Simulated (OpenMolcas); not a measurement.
# SO3 (sulfur trioxide) at 6 levels

Aim: a comparison of 6 runs (B3LYP/6-31G*, B3LYP/6-311+G**, BHLYP/6-311+G**, SVWN5/6-311+G**, r2SCAN/6-311+G**, MP2/6-311+G**) of SO3 (sulfur trioxide). 

Program for the calculation: OpenMolcas 26.06.

**Experimental background.**

Sulfur trioxide, SO₃, free molecule

The free SO₃ molecule is planar with D₃h symmetry, its three equivalent S–O bonds having strong multiple-bond character and a length of 1.4198 Å from infrared spectroscopy, a compiled value [8]. Removing one oxygen atom to leave SO₂ takes 342.7 kJ/mol in a reference compilation [7]. A static well depth exceeds the zero-kelvin dissociation energy by roughly 14 kJ/mol, the zero-point energy lost when the bond breaks.

For formation of the gas from the elements, reference works give enthalpies of −94.6 kcal/mol at 298.16 K [1], −94.39 kcal/mol at 298.15 K [2] and −395.4 kJ/mol [3]; these agree to within about 1 kJ/mol. The compiled standard molar entropy of the gas is 256.65 J/(mol K) at 298.15 K [4].

The electrons are firmly held, with a compiled first ionisation energy of 12.82 eV [6]. The oxygen atoms are only weakly basic: the compiled proton affinity is 588.3 kJ/mol [5], well below that of water.

The asymmetric stretch ν₃ is represented by an infrared band at 1396 cm⁻¹, assigned to SO₃ in an SO₂-containing mixed ice irradiated with soft X-rays at 50 K [9]. The same table also lists the band for unirradiated ice at 90 K [9], which makes its assignment to an irradiation product uncertain. It belongs in any case to a molecule in ice, and is a poor reference for the free molecule.

Sources

[1] a printed reference work, on thermodynamic properties and molecular dipole moments tables
[2] a printed reference work, on heats and free energies of formation of compounds
[3] a printed reference work, on standard thermodynamic properties of inorganic and organic substances
[4] a printed reference work, on thermochemical data of inorganic oxides and sulfates
[5] a printed reference work, on gas-phase proton affinities of small molecules
[6] a printed reference work, on ionisation energies of gas-phase atoms and small molecules
[7] a printed reference work, on melting points, boiling points and bond dissociation energies
[8] a printed reference work, on gas-phase molecular structures of inorganic molecules
[9] "The effect of broadband soft X-rays in SO2-containing ices: Implication on the photochemistry of ices towards young stellar objects" (2015, arXiv:1509.00237)

The runs below aren't set against these values.

### 1 The molecule

The species is SO3 (4 atoms), meant as a singlet with charge 0. SMILES: `O=S(=O)=O`. Geometry: relaxed at PBE0-D4/def2-TZVP.

Bond lengths: O1–S2 1.419 Å, S2–O3 1.419 Å, S2–O4 1.419 Å. Angles: O1–S2–O3 120.0°, O1–S2–O4 120.0°, O3–S2–O4 120.0°.

### 2 Energy and gradient at B3LYP/6-31G(d) (Cartesian functions) (run 1)

Input file run.inp:

```
&gateway
baslib
$CurrDir
coord
4
angstrom
O       -1.121570      -0.684610       0.536720
S        0.000010      -0.000030      -0.000040
O        1.308940      -0.327680       0.440460
O       -0.187380       1.012320      -0.977150
basis
6-31Gs
group
NoSym
&seward
gridinput
Grid=UltraFine
End of Grid
&scf
ksdft
B3LYP
thresholds
1e-10 1e-07 1e-07 1e-05
prorbitals
1 1
&alaska
```

The basis set 6-31G* is read from a file made from the Basis Set Exchange's data (not shown).

Started as:

```console
$ export MOLCAS_MEM=1860
$ pymolcas run.inp > run.log
```

What it wrote:

```text
--- Start Module: gateway ---
[...]
--- Stop Module: gateway /rc=_RC_ALL_IS_WELL_ ---
[...]
      Basis functions           64
[...]
--- Start Module: scf ---
[...]
       Convergence after  12 Iterations
[...]
::    Total KS-DFT energy                            -623.7549983652
[...]
      Total spin, S                                     0.0000000000
[...]
      Total electronic charge=   40.000000
      Total            charge=   -0.000000
[...]
      Dipole Moment (debye):
      Origin of the operator (angstrom)=    0.0000   -0.0000   -0.0000
                   X=  8.8620E-05               Y= -1.5203E-04               Z= -2.0862E-04           Total=  2.7293E-04
      Quadrupole Moment (debye*angstrom):
[...]
--- Stop Module: scf /rc=_RC_ALL_IS_WELL_ ---
[...]
--- Start Module: alaska ---
[...]
 *              Molecular gradients               *
 **************************************************
  Irreducible representation: a
 ------------------------------------------------------------------------------------------
                              X                       Y                       Z
 ------------------------------------------------------------------------------------------
  O1                3.60764795378223E-02    2.20246270314917E-02   -1.72597596717790E-02
  S2                9.51803040706697E-06   -1.24519955485133E-05   -8.31184343837383E-06
  O3               -4.21062785442921E-02    1.05418630853196E-02   -1.41620884660583E-02
  O4                6.02028097602414E-03   -3.25540381212228E-02    3.14301599813547E-02
 ------------------------------------------------------------------------------------------
--- Stop Module: alaska /rc=_RC_ALL_IS_WELL_ ---
[...]
```

Run time: 10 s. Hardware: 1 thread of Arm Neoverse V2, shared host; peak memory 0.4 GiB.

### 3 Energy and forces at B3LYP/6-311+G(d,p) (run 2)

Input file calc.input:

```
&GATEWAY
  BasLib=$CurrDir
  Coord
  4
  angstrom
  O       -1.121570      -0.684610       0.536720
  S        0.000010      -0.000030      -0.000040
  O        1.308940      -0.327680       0.440460
  O       -0.187380       1.012320      -0.977150
  Basis=6-311pGss
  Group=NoSym

&SEWARD
  GridInput
  Grid=UltraFine
  End of Grid

&SCF
  KSDFT=B3LYP
  Thresholds=1e-10 1e-07 1e-07 1e-05
  PrOrbitals=0

&ALASKA
```

The basis set 6-311+G** is read from a file made from the Basis Set Exchange's data (not shown).

Started as:

```console
$ export MOLCAS_MEM=1860
$ pymolcas calc.input > calc.log
```

What it wrote:

```text
--- Start Module: gateway ---
[...]
--- Stop Module: gateway /rc=_RC_ALL_IS_WELL_ ---
[...]
      Basis functions           96
[...]
--- Start Module: scf ---
[...]
       Convergence after  14 Iterations
[...]
::    Total KS-DFT energy                            -623.8538054909
[...]
      Total spin, S                                     0.0000000000
[...]
      Total electronic charge=   40.000000
      Total            charge=   -0.000000
[...]
      Dipole Moment (debye):
      Origin of the operator (angstrom)=    0.0000   -0.0000   -0.0000
                   X=  9.4858E-05               Y= -1.6190E-04               Z= -2.1976E-04           Total=  2.8897E-04
      Quadrupole Moment (debye*angstrom):
[...]
--- Stop Module: scf /rc=_RC_ALL_IS_WELL_ ---
[...]
--- Start Module: alaska ---
[...]
 *              Molecular gradients               *
 **************************************************
  Irreducible representation: a
 ------------------------------------------------------------------------------------------
                              X                       Y                       Z
 ------------------------------------------------------------------------------------------
  O1                2.82664338073388E-02    1.72574772289895E-02   -1.35228150196252E-02
  S2                9.36593551233828E-06   -1.21317103150770E-05   -7.89705093121084E-06
  O3               -3.29920541154536E-02    8.25982468556408E-03   -1.10951591525179E-02
  O4                4.71625437262047E-03   -2.55051702043190E-02    2.46258712230478E-02
 ------------------------------------------------------------------------------------------
--- Stop Module: alaska /rc=_RC_ALL_IS_WELL_ ---
[...]
```

Wall time 20 s (1 thread of Arm Neoverse V2, shared host); peak memory 0.53 GiB.

### 4 Energy and gradient at BHLYP/6-311+G(d,p) (run 3)

Input file job.input:

```
* O3S Kohn-Sham DFT

&GATEWAY
 BasLib=$CurrDir
 Coord
 4
 bohr
 O     -2.11946013    -1.29372540     1.01425381
 S      0.00001890    -0.00005669    -0.00007559
 O      2.47353811    -0.61922546     0.83234877
 O     -0.35409688     1.91300755    -1.84654588
 Basis=6-311pGss
 Group=NoSym

&SEWARD
 GridInput
 Grid=UltraFine
 End of Grid

&SCF
 KSDFT=HYB_GGA_XC_BHANDHLYP
 Thresholds=1e-10 1e-07 1e-07 1e-05
 PrOrbitals=1 2

&ALASKA
```

The basis set 6-311+G** is read from a file made from the Basis Set Exchange's data (not shown).

Started as:

```console
$ export MOLCAS_MEM=1860
$ pymolcas job.input > job.log
```

What it wrote:

```text
--- Start Module: gateway ---
[...]
--- Stop Module: gateway /rc=_RC_ALL_IS_WELL_ ---
[...]
      Basis functions           96
[...]
--- Start Module: scf ---
[...]
       Convergence after  12 Iterations
[...]
::    Total KS-DFT energy                            -623.7102945091
[...]
      Total spin, S                                     0.0000000000
[...]
      Total electronic charge=   40.000000
      Total            charge=   -0.000000
[...]
      Dipole Moment (debye):
      Origin of the operator (angstrom)=    0.0000   -0.0000   -0.0000
                   X=  1.0539E-04               Y= -1.9114E-04               Z= -2.5556E-04           Total=  3.3608E-04
      Quadrupole Moment (debye*angstrom):
[...]
--- Stop Module: scf /rc=_RC_ALL_IS_WELL_ ---
[...]
--- Start Module: alaska ---
[...]
 *              Molecular gradients               *
 **************************************************
  Irreducible representation: a
 ------------------------------------------------------------------------------------------
                              X                       Y                       Z
 ------------------------------------------------------------------------------------------
  O1               -5.40212650790295E-05   -2.81833599657944E-05    3.08993289070969E-05
  S2                1.05417540502907E-05   -1.55600592281542E-05   -1.29831851320701E-05
  O3                5.80622073371728E-05   -1.31577714386211E-05    2.78229549905973E-05
  O4               -1.45826964148554E-05    5.69011906534911E-05   -4.57390987058659E-05
 ------------------------------------------------------------------------------------------
--- Stop Module: alaska /rc=_RC_ALL_IS_WELL_ ---
[...]
```

Run time: 18 s. Hardware: 1 thread of Arm Neoverse V2, shared host; peak memory 0.53 GiB.

Runs 4 to 5 aren't shown in full; the table further down has their settings and results.

### 5 The energy at MP2/6-311+G(d,p) (run 6)

Input file input.xyz:

```xyz
4

O     -1.121570    -0.684610     0.536720
S      0.000010    -0.000030    -0.000040
O      1.308940    -0.327680     0.440460
O     -0.187380     1.012320    -0.977150
```

Input file job.input:

```
* O3S MP2
>>> EXPORT MOLCAS_PRINT=2

&GATEWAY
  BasLib=$CurrDir
  Coord=input.xyz
  Basis=6-311pGss
  Group=NoSym

&SEWARD

&SCF
  Thresholds=1e-10 1e-07 1e-07 1e-05
  PrOrbitals=0

&MBPT2
  Frozen=8
```

The basis set 6-311+G** is read from a file made from the Basis Set Exchange's data (not shown).

Started as:

```console
$ export MOLCAS_MEM=1860
$ pymolcas job.input > job.log
```

What it wrote:

```text
--- Start Module: gateway ---
[...]
--- Stop Module: gateway /rc=_RC_ALL_IS_WELL_ ---
[...]
      Basis functions           96
[...]
--- Start Module: scf ---
[...]
       Convergence after  16 Iterations
[...]
::    Total SCF energy                               -622.0575701729
[...]
      Total spin, S                                     0.0000000000
[...]
      Total electronic charge=   40.000000
      Total            charge=   -0.000000
[...]
      Dipole Moment (debye):
      Origin of the operator (angstrom)=    0.0000   -0.0000   -0.0000
                   X=  1.2106E-04               Y= -2.3595E-04               Z= -3.0917E-04           Total=  4.0733E-04
      Quadrupole Moment (debye*angstrom):
[...]
--- Stop Module: scf /rc=_RC_ALL_IS_WELL_ ---
[...]
--- Start Module: mbpt2 ---
[...]
WARNING!
Default frozen orbitals as non valence orbitals is overwritten by user input.
Default values:   8
[...]
       Reference weight ( Cref**2 )         =        0.81881
::    Total MBPT2 energy                             -622.8087619053
[...]
      Total MBPT2 calculations                           0.31      0.34
--- Stop Module: mbpt2 /rc=_RC_ALL_IS_WELL_ ---
[...]
```

Wall time 8.4 s (1 thread of Arm Neoverse V2, shared host); peak memory 0.53 GiB.

### 6 The series

```tsv
run	level	Cartesian functions	task	energy (Eh)	dipole moment (D) of the reference	HOMO energy (eV)	LUMO energy (eV)	wall time
1	B3LYP/6-31G* (Cartesian functions)	yes	gradient	-623.754998	0.00	-9.43	-2.47	10 s
2	B3LYP/6-311+G**	no	gradient	-623.853805	0.00	-9.83	-3.01	20 s
3	BHLYP/6-311+G**	no	gradient	-623.710295	0.00	-11.87	-1.74	18 s
4	SVWN5/6-311+G**	no	gradient	-620.932816	0.00	-8.54	-3.89	17 s
5	r2SCAN/6-311+G**	no	gradient	-623.723360	0.00	-8.73	-3.54	25 s
6	MP2/6-311+G**	no	energy	-622.808762	0.00	-14.70	0.56	8.4 s
```

### 7 Outcome

| quantity | value |
| --- | --- |
| run 6: total energy | -622.80876 Eh |
| run 6: dipole moment (mean-field density) | 0.00 D |
| run 6: HOMO energy (Hartree–Fock orbitals) | -14.70 eV |
| run 6: LUMO energy (Hartree–Fock orbitals) | 0.56 eV |
| run 6: HOMO–LUMO gap (Hartree–Fock orbitals) | 15.26 eV |
| run 6: correlation energy (8 core orbitals frozen) | -751.2 mEh |

**Reading.** Over runs 1, 2, 3, 4, 5 the HOMO–LUMO gap runs from 4.65 eV (SVWN5/6-311+G**) to 10.13 eV (BHLYP/6-311+G**). Totals of different functionals can't be ranked against each other. All runs together took 99 s, the longest 25 s.
